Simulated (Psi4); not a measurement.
# doublet C4H4O+ at UB3LYP/6-31G(d) (Cartesian functions)

Aim: energy and gradient of doublet C4H4O+. 

Program for the calculation: Psi4 1.11.

1 further run of the same task is left out (set aside as unsound or not needed).

### 1 The molecule

C4H4O+: 9 atoms, total charge +1, spin state doublet. As SMILES of the parent species, `c1ccoc1`. Geometry: relaxed at PBE0-D4/def2-TZVP. That shape belongs to the parent species and isn't relaxed for this state.

Bond lengths: C1–C2 1.427 Å, C2–C3 1.353 Å, C3–O4 1.351 Å, C1–C5 1.353 Å, O4–C5 1.351 Å, C1–H6 1.078 Å, C2–H7 1.078 Å, C3–H8 1.077 Å, C5–H9 1.077 Å. Some angles: C1–C2–C3 106.0°, C2–C1–C5 106.0°, C2–C3–O4 110.5°, C3–O4–C5 107.0°, C1–C5–O4 110.5°, C1–C2–H7 127.6°, C3–C2–H7 126.5°, C2–C1–H6 127.6°, C5–C1–H6 126.5°, C2–C3–H8 133.4°.

### 2 Energy and forces at UB3LYP/6-31G(d) (Cartesian functions)

c4h4o.json

```json
{
 "schema_name": "qcschema_input",
 "schema_version": 1,
 "molecule": {
  "schema_name": "qcschema_molecule",
  "schema_version": 2,
  "symbols": ["C", "C", "C", "O", "C", "H", "H", "H", "H"],
  "geometry": [0.53120201, 1.84701831, -0.15873699, 1.54504008, -0.47016386, -1.09528526, -0.00094486, -2.31453656, -0.23168042, -1.89161585, -1.317895, 1.16482718, -1.54447316, 1.21150342, 1.19222821, 1.25402226, 3.72861862, -0.45523502, 3.20176297, -0.7224423, -2.25406532, -0.01247219, -4.33994502, -0.43595982, -2.91509152, 2.29034806, 2.2417821],
  "molecular_charge": 1,
  "molecular_multiplicity": 2,
  "fix_symmetry": "c1"
 },
 "driver": "gradient",
 "model": {
  "method": "b3lyp",
  "basis": "6-31G*"
 },
 "keywords": {
  "reference": "uks",
  "puream": false,
  "e_convergence": 1e-09,
  "d_convergence": 1e-08,
  "scf_type": "pk",
  "dft_radial_points": 99,
  "dft_spherical_points": 590,
  "maxiter": 200,
  "scf_properties": ["MAYER_INDICES", "DIPOLE", "QUADRUPOLE"]
 }
}
```

The run is started by

```
psi4 --qcschema c4h4o.json -n 1 --memory 1600MB
```

**Question.** What will come out? Wanted: total energy; HOMO energy; LUMO energy; ⟨S²⟩; largest force on an atom.

Computed results:

At UB3LYP/6-31G* (Cartesian functions):

| quantity | value |
| --- | --- |
| total energy | -229.70072 Eh |
| HOMO energy (highest over α and β) | -14.23 eV |
| LUMO energy (lowest over α and β) | -11.26 eV |
| ⟨S²⟩ | 0.759 |
| largest force on an atom | 3.372 eV/Å |

**Sources of the measured values.**

Furan is a planar aromatic ring of four carbon atoms and one oxygen, with C₂ᵥ symmetry. The atoms are numbered from oxygen, so that C2 and C5 are the α carbons and C3 and C4 the β carbons.

A compiled substitution structure from microwave spectroscopy has C–O bonds of 1.362 Å, C2–C3 bonds of 1.361 Å, a C3–C4 bond of 1.431 Å and a C–O–C angle of 106.6° [6]. Substitution lengths contain residual vibrational effects and can differ from equilibrium ones by a few thousandths of an ångström. The C3–C4 bond is clearly the longest in the ring, but the 0.001 Å between C–O and C2–C3 does not settle their order at equilibrium. The electric dipole moment is given in a reference work as 0.66 D [5].

The first ionisation energy is listed in reference works as 8.88 eV [2] and 8.883 eV [3], which are the same to within rounding. A compiled O 1s binding energy from X-ray photoelectron spectroscopy is 539.4 ± 0.2 eV [4].

At the carbon K-edge, the static X-ray absorption spectrum of un-pumped furan gas, taken in transmission with an attosecond high-harmonic source, has a double peak at about 285.6 and 286.5 eV [7]. The two peaks are assigned to C 1s → π* transitions of the two inequivalent kinds of carbon [7]. They are excitation energies, to be compared with core-excited states and not with C 1s ionisation energies. Their separation is about 0.9 eV.

Positrons bind to the molecule with an energy of 52 ± 5 meV, derived from the shift of the C–H stretch resonance in the energy-resolved annihilation spectrum of the gas [1].

Sources

[1] "Positron annihilation and binding in aromatic and other ring molecules" (2023, arXiv:2312.02779)
[2] a printed reference work, on atmospheric pressure photoionization in mass spectrometry
[3] a printed reference work, on ionisation energies and formation enthalpies of molecules
[4] a printed reference work, on core-level binding energies of small gas molecules
[5] a printed reference work, on electric dipole moments of carbon-containing molecules
[6] a printed reference work, on microwave structures of aromatic five-membered ring molecules
[7] "Non-Adiabatic Electronic and Vibrational Ring-Opening Dynamics resolved with Attosecond Core-Level Spectroscopy" (2022, arXiv:2209.04330)

Time and hardware: the Psi4 run behind this (9 atoms in its input) took 32 s (wall time) on one thread of Intel Xeon Platinum 8488C (Sapphire Rapids). The host was shared with other jobs, which can slow a run.
